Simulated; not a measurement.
# MnO: relaxing cell and atoms and phonons

Aim: for MnO, 3 runs in a chain (relaxing cell and atoms and phonons).

Program: an electronic-structure code. Level of theory: DFT LDA, scalar-relativistic, plane waves, PAW. These are calculated values, not measurements.

**What is known from experiment.**

At room temperature MnO is a largely ionic rock-salt crystal ($Fm\bar{3}m$), in which high-spin $\mathrm{Mn^{2+}}$ and $\mathrm{O^{2-}}$ each have six neighbours of the other kind. Its cubic edge is compiled as $4.4448$ Å at 299 K [2] and $0.4445$ nm [1], and the Mn–O distance as $2.22$ Å [10]. Thermal expansion makes this edge roughly 0.3 % longer than near zero temperature, and zero-point motion adds an expansion of comparable size over a static lattice. The oxide can be deficient in manganese, so the compiled values are not fine tests.

The strength of the ionic bonding shows in a compiled lattice energy of $-39.5$ eV relative to free ions [6]. The formation enthalpy from the elements at 298 K is compiled as $-384.928$ kJ/mol [4] and $-92.07$ kcal/mol [5], which agree to about 0.3 kJ/mol. Compiled elastic constants are, in units of $10^{11}$ dyn/cm², $C_{11}=22.4$, $C_{12}=11.4$ and $C_{44}=7.8$ [3], against $22.3$, $12$ and $7.9$ [6]; $C_{12}$ differs most.

The half-filled $3d$ shell gives a compiled effective paramagnetic moment of $5.95\,\mu_B$ [12], which is not the ordered moment. Antiferromagnetic order sets in at a compiled 117 K [8] or 120 K [9]. According to earlier work quoted in [7], the moments form ferromagnetic sheets parallel to (111), coupled antiferromagnetically, and lie in these sheets along $\langle 11\bar{2}\rangle$. As also reported there from earlier work, this spin structure is incompatible with a purely rhombohedral distortion [7].

The polar lattice modes follow this order. Far-infrared reflectivity from a (100) single-crystal platelet gives three transverse modes at 5 K, the lowest near 264 and the highest near 292 cm⁻¹ [7]. A calculation with disordered moments, or with none, would miss this splitting. In the paramagnetic phase at room temperature the longitudinal mode lies at 556 cm⁻¹; the fits left out a range below it where anharmonic effects are strong [7]. A compiled longitudinal frequency of $14.51$ THz [3] is some 13 % lower, unusual beside infrared results, and doubtful.

The static dielectric constant calculated from the fitted modes is $20.75$ at room temperature and $20.6$ at 5 K, the latter summed over all three modes [7]. The electronic part, $\varepsilon_\infty=4.85$, is an average over 5 to 305 K of fits that scatter between 4.7 and 5.0 without a systematic trend [7]. The square of the compiled refractive index, $2.19$ [13], falls within that scatter.

Commercial MnO has an optical gap of $4.13$ eV by UV-vis spectroscopy [14], somewhat above the roughly 3.6 to 3.8 eV usual for the absorption onset. Electron–hole attraction and lattice vibrations both place an optical gap below the static quasiparticle gap.

For a reference MnO sample, the Mn K edge lies at $6545.7\pm0.5$ eV, read at half the step height of the background function because a broad peak alters the slope at the edge [11].

Sources

[1] a printed reference work, on crystal structures of compound semiconductors and lattice constants
[2] a printed reference work, on lattice parameters of rock-salt type crystals
[3] a printed reference work, on interatomic potentials for metal oxide simulations
[4] a printed reference work, on estimating formation enthalpies of binary complex oxides
[5] a printed reference work, on standard thermochemical properties of inorganic compounds
[6] a printed reference work, on interatomic potentials for ionic metal oxides
[7] "Magnetic-order induced phonon splitting in MnO from far-infrared spectroscopy" (2007, arXiv:0707.0820)
[8] a printed reference work, on antiferromagnetic ordering temperatures of transition metal salts
[9] a printed reference work, on magnetic properties of ferrites and antiferromagnets
[10] a printed reference work, on structure and formation heats of inorganic solids
[11] "Structural and paramagnetic properties of dilute Ga1-xMnxN" (2009, arXiv:0912.4216)
[12] a printed reference work, on antiferromagnetic crystals, Néel temperatures and magnetic moments
[13] a printed reference work, on refractive indices of inorganic crystals for identification
[14] "Efficient Water Splitting Cascade Photoanodes with Ligand‐Engineered MnO Cocatalysts" (2018, doi:10.1002/advs.201800727)

This is context; the session makes no direct comparison.

### Step 1. The structure to begin with

Symmetry: Fm-3m, No. 225, cubic system. The conventional cell has a = 4.432 Å, b = 4.432 Å, c = 4.432 Å, α = 90.00°, β = 90.00°, γ = 90.00°. Around Mn (site symmetry m-3m) lie 6 O at 2.22 Å. O (site symmetry m-3m) has 6 Mn at 2.22 Å as nearest neighbours.

Coordinates:

```xyz
4
Lattice="2.2158 2.2158 4.4316 4.4316 2.2158 2.2158 2.2158 4.4316 2.2158" Properties=species:S:1:pos:R:3 pbc="T T T"
Mn    0.0000    0.0000    0.0000
Mn    4.4316    4.4316    4.4316
O     2.2158    2.2158    2.2158
O     6.6474    6.6474    6.6474
```

### Step 2. Relaxing cell and atoms: MnO, moments +−

input.yaml reads:

```yaml
crystal:
  lattice:
    - [2.2158, 2.2158, 4.4316]
    - [4.4316, 2.2158, 2.2158]
    - [2.2158, 4.4316, 2.2158]
  atoms:
    - { symbol: Mn, position: [0.0, 0.0, 0.0], spin: 5.0 }
    - { symbol: Mn, position: [0.5, 0.5, 0.5], spin: -5.0 }
    - { symbol: O, position: [0.25, 0.25, 0.25] }
    - { symbol: O, position: [0.75, 0.75, 0.75] }
magnetization:
  spin_polarized: true
scf:
  occupations: { method: fixed }
output:
  forces: true
  stress: true
  populations: true
  write_density: true
  write_potential: true
  elf: true
  volumetric_format: npy
hamiltonian:
  xc: lda
relax:
  f_tol: 0.003
  cell: { stress_tol: 0.02 }
kpoints:
  mp_grid: { grid: [10, 10, 10] }
```

On the command line:

```console
dft run input.yaml --threads 4 --pin off --max-ram 10240MiB --backend cpu --events-out ev --progress --plain --runs-dir out
```

Output:

```text
Warning: RAYON_NUM_THREADS=4 ignored (pool sized by the plan → 4); use --threads N
basis.fft_grid_basis auto: the FFT boxes are laid along the combinations [[1, -1, 0], [0, 1, 0], [0, -1, 1]] of the cell's own vectors, 3.134, 5.428 and 3.134 Å long. The dense box has 24×40×24 points. Along the cell's own vectors, as sized, it would have 40×40×40, 2.78 times as many. Of the 12 symmetry operations that the crystal satisfies within crystal.symmetry.tolerance (time reversal apart; of a slab, those that keep its plane) the dense box along the cell's own vectors carries 12, and the one as laid loses 8 of those. basis.fft_grid_basis: typed keeps the cell's own vectors: state it where this run's energies or levels are differenced outside the engine with another run's, or held beside a run that keeps those vectors. Those combinations have planes normal to reciprocal vector 3, as the cell's own vectors have. Each planar average written beside output.write_density, output.write_potential has a row for each plane of the box: 24. The volumetric files lie along those combinations, not along the cell's own vectors: a cube or XSF file states them, and fields.json those of NumPy files.
Engine: dft, x86_64-unknown-linux-gnu
Pseudopotentials: kind: paw
Pseudopotential: Mn, paw, valence charge 15, recommended cutoff 420 eV (normal), Mn.paw
Pseudopotential: O, paw, valence charge 6, recommended cutoff 420 eV (normal), O.paw
Functional definition: SPW92
  exchange = slater_x
  correlation = pw_c
Crystal: 4 atoms, lattice volume = 43.516 Å³
Basis set: ecut = 420 eV, 845 PW (Γ), FFT grids on a1−a2, a2, −a2+a3
Bands: 32, of which v1, the nominal top of the filled ones, is band 21 counted from 1 (20 counted from 0)
Symmetry: 12 space group operations
Space group: R-3m (ITA 166), of the structure as read, at distance tolerance 3.5e-5 Å
Magnetic group: BNS 166.102 (UNI 1332), of the structure as read, at distance tolerance 3.5e-5 Å
k-points: 116 of 1000
Non-local potential: Mn, projectors of the file, l = 0: 3, l = 1: 2, l = 2: 3, l = 3: 1
Non-local potential: O, projectors of the file, l = 0: 2, l = 1: 2, l = 2: 1
PAW form: soft (Blöchl's): semilocal exchange-correlation on the pseudo side does not see the compensation charge
PAW frozen core: Mn, regenerated for the run's functional, and the local potential with it (the file was generated under x = pbe(κ = 0.804, μ = 0.2195149727645171), c = pbe(β = 0.06672455060314922))
PAW frozen core: O, regenerated for the run's functional, and the local potential with it (the file was generated under x = pbe(κ = 0.804, μ = 0.2195149727645171), c = pbe(β = 0.06672455060314922))
PAW one-centre angular grid: Mn, 590 points (default); XC on 64 Gauss nodes
PAW one-centre angular grid: O, 110 points (default); XC on 64 Gauss nodes
Initial density: superposition of atomic densities (chi_scale 0.1, normalization cell, long waves kept (reshape's long-wave potential 0.00 eV rms))
Starting moments: Σ|m| = 10 μB on 2 of 4 sites
Starting magnetic order: antiferromagnet; a translation exchanges its spin sublattices: spin-degenerate at every k-point
Initial wavefunctions: pseudopotential atomic-orbital guess
Functional: x = slater, c = lda
SCF iter   1: F=—  HF=-8796.798548 eV  |F-HF|=—  |Δ(HF+E_count)|=         —  Δρ=1.51e-1 (↑1.51e-1 ↓1.51e-1)  dr2=3.29e1  dr2_m=1.04e0  M=0.000 μB ∫|m|=7.621 μB  β_m=0.30  ethr=3.10e-3  ⟨swp⟩=4.0  Hψ=11044  notcnv=0  defer=969
preconditioner: auto → none  [insulator: Δε(μ)=0.004 eV  Ē_g=11.397 eV  n_scr=16 (ndim 8)  ℏωp=28.7 eV  f_vac=0.000  ε∞_Penn≈7.3]
SCF iter   2: F=—  HF=-8794.153116 eV  |F-HF|=—  |Δ(HF+E_count)|=    2.65e0  Δρ=7.88e-2 (↑7.88e-2 ↓7.88e-2)  dr2=8.72e0  dr2_m=2.71e-1  M=0.000 μB ∫|m|=9.134 μB  β_m=0.30  ethr=3.10e-3  ⟨swp⟩=3.2  Hψ=8731  notcnv=0  defer=943
SCF iter   3: F=—  HF=-8792.055954 eV  |F-HF|=—  |Δ(HF+E_count)|=    2.10e0  Δρ=2.45e-2 (↑2.45e-2 ↓2.45e-2)  dr2=4.50e-1  dr2_m=1.29e-1  M=0.000 μB ∫|m|=9.031 μB  β_m=0.30  ethr=3.10e-3  ⟨swp⟩=2.0  Hψ=6868  notcnv=0  defer=699
Mixer restart at iter 3: flushing history
spin-set hold released at iteration 3 (the charge has settled, or the pull on large starting moments outlasts its swing): the magnetisation degrees of freedom join the quasi-Newton model from the next iteration; the mixer history was flushed
SCF iter   4: F=—  HF=-8791.990754 eV  |F-HF|=—  |Δ(HF+E_count)|=   6.52e-2  Δρ=1.69e-2 (↑1.69e-2 ↓1.69e-2)  dr2=8.41e-2  dr2_m=7.41e-2  M=0.000 μB ∫|m|=8.937 μB  β_m=0.34  ethr=1.07e-3  ⟨swp⟩=2.4  Hψ=6101  notcnv=0  defer=679
SCF iter   5: F=—  HF=-8791.998565 eV  |F-HF|=—  |Δ(HF+E_count)|=   7.81e-3  Δρ=1.09e-2 (↑1.09e-2 ↓1.09e-2)  dr2=2.33e-2  dr2_m=3.71e-2  M=0.000 μB ∫|m|=8.946 μB  β_m=0.54  ethr=2.00e-4  ⟨swp⟩=2.0  Hψ=4389  notcnv=0  defer=1014
SCF iter   6: F=—  HF=-8792.014787 eV  |F-HF|=—  |Δ(HF+E_count)|=   1.62e-2  Δρ=9.30e-4 (↑9.30e-4 ↓9.30e-4)  dr2=3.46e-4  dr2_m=1.29e-4  M=0.000 μB ∫|m|=8.904 μB  β_m=0.57  ethr=5.54e-5  ⟨swp⟩=2.5  Hψ=5656  notcnv=0  defer=934
SCF iter   7: F=—  HF=-8792.014516 eV  |F-HF|=—  |Δ(HF+E_count)|=   2.71e-4  Δρ=7.28e-4 (↑7.28e-4 ↓7.28e-4)  dr2=2.51e-4  dr2_m=1.31e-4  M=0.000 μB ∫|m|=8.901 μB  β_m=0.59  ethr=8.25e-7  ⟨swp⟩=2.1  Hψ=5867  notcnv=0  defer=1025
SCF iter   8: F=—  HF=-8792.014471 eV  |F-HF|=—  |Δ(HF+E_count)|=   4.45e-5  Δρ=1.50e-4 (↑1.50e-4 ↓1.50e-4)  dr2=1.78e-5  dr2_m=3.16e-6  M=0.000 μB ∫|m|=8.900 μB  β_m=0.70  ethr=5.97e-7  ⟨swp⟩=2.3  Hψ=4530  notcnv=0  defer=934
SCF iter   9: F=—  HF=-8792.014462 eV  |F-HF|=—  |Δ(HF+E_count)|=   9.13e-6  Δρ=1.65e-5 (↑1.65e-5 ↓1.65e-5)  dr2=1.10e-7  dr2_m=7.44e-8  M=0.000 μB ∫|m|=8.900 μB  β_m=0.85  ethr=4.24e-8  ⟨swp⟩=2.4  Hψ=5043  notcnv=0  defer=550
SCF iter  10: F=-8792.014462 eV  HF=-8792.014462 eV  |F-HF|=7.97e-10  |Δ(HF+E_count)|=   3.34e-8  Δρ=1.50e-6 (↑1.50e-6 ↓1.50e-6)  dr2=1.22e-9  dr2_m=6.56e-10  M=0.000 μB ∫|m|=8.900 μB  ethr=2.38e-10  ⟨swp⟩=6.9  Hψ=16740  notcnv=0
SCF 1 converged in 10 iterations: F = -8792.014462 eV  dr2 = 1.22e-9
relax step   1: F+E_penalty+E_count = -8792.01446220 eV  Δ(F+E_penalty+E_count) = +0.000e0 eV  max|allowed force component| = 1.893e-29 eV/Å  Δτ_max = 0.0000 Å  P = -13.049 GPa  Ω = 43.516 Å³  (10 SCF iters, dr2 threshold 1.00e-7 eV, accepted)
[... from here on, the SCF cycles and remarks between the steps are left out, and one step in 2 is shown ...]
relax step   2: F+E_penalty+E_count = -8792.20071156 eV  Δ(F+E_penalty+E_count) = -1.862e-1 eV  max|allowed force component| = 5.152e-29 eV/Å  Δτ_max = 0.0000 Å  P = -4.917 GPa  Ω = 40.970 Å³  energy of the carried Pulay correction = +1.335e-2 eV  (7 SCF iters, dr2 threshold 4.00e-7 eV, accepted)
relax step   4: F+E_penalty+E_count = -8792.22984733 eV  Δ(F+E_penalty+E_count) = +5.405e-4 eV  max|allowed force component| = 3.200e-29 eV/Å  Δτ_max = 0.0000 Å  P = -0.076 GPa  Ω = 39.717 Å³  energy of the carried Pulay correction = +2.022e-2 eV  (5 SCF iters, dr2 threshold 4.00e-7 eV, accepted)
relax step   6: F+E_penalty+E_count = -8792.21844137 eV  Δ(F+E_penalty+E_count) = +1.147e-2 eV  max|allowed force component| = 1.042e-28 eV/Å  Δτ_max = 0.0000 Å  P = -0.508 GPa  Ω = 39.710 Å³  stress off target by 7.05e-1 GPa  SCF on the basis re-selected at this cell (its energy is not comparable with the rows above)  (7 SCF iters)
relax step   8: F+E_penalty+E_count = -8792.21866672 eV  Δ(F+E_penalty+E_count) = +7.384e-4 eV  max|allowed force component| = 1.303e-29 eV/Å  Δτ_max = 0.0000 Å  P = -0.014 GPa  Ω = 39.582 Å³  stress off target by 3.26e-2 GPa  SCF on the basis re-selected at this cell (its energy is not comparable with the rows above)  (6 SCF iters)
relax step  10: F+E_penalty+E_count = -8792.21865530 eV  Δ(F+E_penalty+E_count) = +3.502e-5 eV  max|allowed force component| = 3.040e-29 eV/Å  Δτ_max = 0.0000 Å  P = -0.001 GPa  Ω = 39.577 Å³  stress off target by 3.23e-3 GPa  SCF on the basis re-selected at this cell (its energy is not comparable with the rows above)  (5 SCF iters)
[... 1 line left out ...]
SCF converged after 5 iterations
Magnetization: 0.0000 μB (21.0000 up, 21.0000 down)
Absolute magnetization: 8.6203 μB (∫|ρ↑−ρ↓|, with the PAW one-centre terms)
Spin contamination: 4.4769 ħ² per cell (⟨S²⟩ above its minimum at these occupations)
Per-site moments (μB) at R_I (Å): [(3.841293805230012, 0.886542909007732), (-3.841293805230012, 0.886542909007732), (4.2144746815451857e-16, 0.886542909007732), (-3.630365647371489e-16, 0.886542909007732)]
Free energy (F): -8792.218655 eV
Harris-Foulkes:  -8792.218655 eV  (|F-HF|=1.82e-12)
Internal energy: -8792.218655 eV  (E = F + TS)
E sigma→0 (E₀):  -8792.218655 eV
Fermi energy:    14.526829 eV
--- Per-component energies (eV) ---
  E_band       = -431.508791
  E_kinetic    = 952.730932
  E_local      = -4223.756854  (includes V_loc(G=0)·N_el)
  E_nonlocal   = 615.281458
  E_hartree    = 1693.669990
  E_xc         = -366.831493
  E_vxc        = -471.939427  (∫ρ·V_xc dr)
  E_paw        = -2792.679538  (= ΣΔE_a)
  E_vpaw       = -691.169761  (= ΣTr[D̂ρ^β])
  E_aug_tail   = 0.004901  (compensation charges beyond the density's cutoff)
  E_ewald      = -4671.599801
  E_core_change = 0.961749  (= ΣΔE_core)
  E_smearing   = -0.000000  (= −TS)
  E_closure    = 0.000000  (closes the sum)
  Σ components = -8792.218655   (vs F -8792.218655, Δ=0.00e0)
--- Forces (eV/Å), atoms counted from 1 ---
  atom   1  Mn     0.00000000    -0.00000000    -0.00000000
  atom   2  Mn     0.00000000    -0.00000000    -0.00000000
  atom   3  O      0.00000000     0.00000000     0.00000000
  atom   4  O     -0.00000000    -0.00000000    -0.00000000
  max |Σ_I F_I| component: 2.02e-28 eV/Å
--- Stress (GPa, compression-positive) ---
       -0.000889      -0.001172      -0.001172
       -0.001172      -0.000889      -0.001172
       -0.001172      -0.001172      -0.000889
  P = ⅓ Tr σ = -0.0009 GPa (-0.009 kbar)
--- Band table (eV; the first three rows and the last of 232) ---
[... 4 lines left out ...]
--- Relaxed structure (7 steps of the walk, 7 accepted, 3 SCFs on fresh bases) ---
  F+E_penalty+E_count = -8792.21865530 eV   max|allowed force component| = 3.040e-29 eV/Å   (the final SCF, on the basis selected at the relaxed cell)
  cell:  # Å, volume = 39.5774 Å³
    - [1.9971312758261783, 1.9971312758261783, 4.1954443106064465]
    - [4.1954443106064465, 1.997131275826178, 1.9971312758261783]
    - [1.997131275826178, 4.1954443106064465, 1.9971312758261783]
  atoms:
    - { symbol: Mn, position: [-8.872883314808655e-35, 3.947527678833239e-34, -1.6659291121681556e-34] }
    - { symbol: Mn, position: [0.5, 0.5, 0.5] }
    - { symbol: O, position: [0.24999999999999994, 0.2500000000000002, 0.2500000000000002] }
    - { symbol: O, position: [0.75, 0.7500000000000002, 0.7500000000000002] }
--- Löwdin populations: 4 sites ---
  site symbol       q [e]    m [muB]
     0     Mn     13.9192     4.2813
     1     Mn     13.9192    -4.2813
     2      O      6.9668     0.0000
     3      O      6.9668     0.0000
  spilling = 0.005430 (of n_electrons = 42.000000)
```

Wall time 19 s (4 threads of AMD EPYC 7R43 (Zen 3), shared host); peak memory 0.56 GiB.

Relaxation path:

```
step  energy from step 1 (eV/cell)  largest force component (eV/Å)  pressure (GPa)  volume (Å³)
   1                        0.0000                          0.0000          -13.05        43.52
   2                       -0.1863                          0.0000           -4.92        40.97
   3                       -0.2159                          0.0000            0.72        39.56
   4                       -0.2154                          0.0000           -0.08        39.72
   5                       -0.2154                          0.0000            0.00        39.71
   6                       -0.2040                          0.0000           -0.51        39.71
   7                       -0.2049                          0.0000            0.01        39.58
   8                       -0.2042                          0.0000           -0.01        39.58
   9                       -0.2042                          0.0000            0.00        39.58
  10                       -0.2042                          0.0000            0.00        39.58
```

Step 1 is the start. Steps 6, 8, 10 each repeat the geometry before them on a plane-wave basis chosen anew, so the energy can jump there without any move.

|  | before | after | change |
| --- | --- | --- | --- |
| a (Å) | 5.428 | 5.058 | -6.8 % |
| b (Å) | 5.428 | 5.058 | -6.8 % |
| c (Å) | 5.428 | 5.058 | -6.8 % |
| α (°) | 33.56 | 35.80 | +6.7 % |
| β (°) | 33.56 | 35.80 | +6.7 % |
| γ (°) | 33.56 | 35.80 | +6.7 % |
| volume (Å³/atom) | 10.88 | 9.89 | -9.1 % |
| shortest distance (Å) | 2.216 | 2.149 | -3.0 % |
| space group (0.01 Å) | Fm-3m | R-3m | changed |

By site:

```
atom  moment in the atom's sphere (μB)  Löwdin electrons
 Mn1                              3.84             13.92
 Mn2                             -3.84             13.92
  O3                              0.00              6.97
  O4                              0.00              6.97
```

The Löwdin counts miss 0.23 of the 42 electrons, which the atomic orbitals do not span, so they are no charges.

Density in a lattice plane of the grid's cell (edges 3.11 and 3.11 Å, at 0.000 of the third edge), which holds Mn.

Values in e/Å³, 12 rows by 12 columns:
```
19.48 18.34  9.04  2.12  0.51  0.21  0.15  0.16  0.21  0.49  2.76  9.86
 6.94  9.04  6.16  2.12  0.61  0.24  0.17  0.17  0.18  0.24  0.74  2.76
 1.17  2.12  2.12  1.17  0.49  0.24  0.18  0.18  0.18  0.19  0.24  0.49
 0.32  0.51  0.61  0.49  0.30  0.20  0.17  0.18  0.18  0.18  0.18  0.21
 0.17  0.21  0.24  0.24  0.20  0.17  0.15  0.16  0.18  0.18  0.17  0.16
 0.14  0.15  0.17  0.18  0.17  0.15  0.14  0.15  0.17  0.18  0.17  0.15
 0.17  0.16  0.17  0.18  0.18  0.16  0.15  0.17  0.20  0.24  0.24  0.21
 0.32  0.21  0.18  0.18  0.18  0.18  0.17  0.20  0.30  0.49  0.61  0.51
 1.17  0.49  0.24  0.19  0.18  0.18  0.18  0.24  0.49  1.17  2.12  2.12
 6.94  2.76  0.74  0.24  0.18  0.17  0.17  0.24  0.61  2.12  6.16  9.04
19.48  9.86  2.76  0.49  0.21  0.16  0.15  0.21  0.51  2.12  9.04 18.34
28.66 19.48  6.94  1.17  0.32  0.17  0.14  0.17  0.32  1.17  6.94 19.48
```
Columns run along the first of these edges and rows up along the second, over one cell in 12 and 12 even steps from the bottom left corner. Atoms in the plane (fractional): Mn at (1.00, 1.00).

ELF in the same plane.

Ten even steps from ' ' (0.09) to '@' (0.90):
```
@@@@@@%%##++--..                    ..--++##%%@@
%%%%%%%%##++==::..                    ..--++**##
########**++==::..                      ..--==**
++++****++==--::..          ....          ..::==
::--======--::..          ..........          ..
  ....::::....            ............          
                            ............        
                              ..........        
                                ......          
                                                
            ......                              
          ..........                            
          ............                          
            ............            ....::::....
::..          ..........          ..::--======--
++==::..          ....          ..::--==++****++
##**==--..                      ..::==++**######
%%##**++--..                    ..::==++##%%%%%%
@@@@%%##++--..                    ..--++##%%@@@@
@@@@@@%%**==::..                  ..::==**%%@@@@
```
Columns run along the first of these edges and rows up along the second, over one cell in 24 and 20 even steps from the bottom left corner. Atoms in the plane (fractional): Mn at (1.00, 1.00).

Both are smooth fields of the valence electrons: close to the nuclei they are not physical.

Spin density (up less down) in a lattice plane of the grid's cell (edges 3.11 and 3.11 Å, at 0.000 of the third edge), which holds Mn.

Ten even steps from ' ' (0.00 e/Å³) to '@' (8.85 e/Å³):
```
%%%%**==::..                            ..::==**
++++++==::..                              ..::==
::------::..                                ..::
............                                    
                                                
                                                
                                                
                                                
                                                
                                                
                                                
                                                
                                                
                                                
                                                
..                                    ..........
::::..                                ..::------
++==::..                              ..::==++++
%%**==::..                            ..::==**%%
@@%%**--::..                          ..::--**%%
```
Columns run along the first of these edges and rows up along the second, over one cell in 24 and 20 even steps from the bottom left corner. Atoms in the plane (fractional): Mn at (1.00, 1.00).

Maxima of ELF outside the ion cores: 0.82 in the shell around O, 0.6 Å from O.

(Continued in part 2 of 3.)
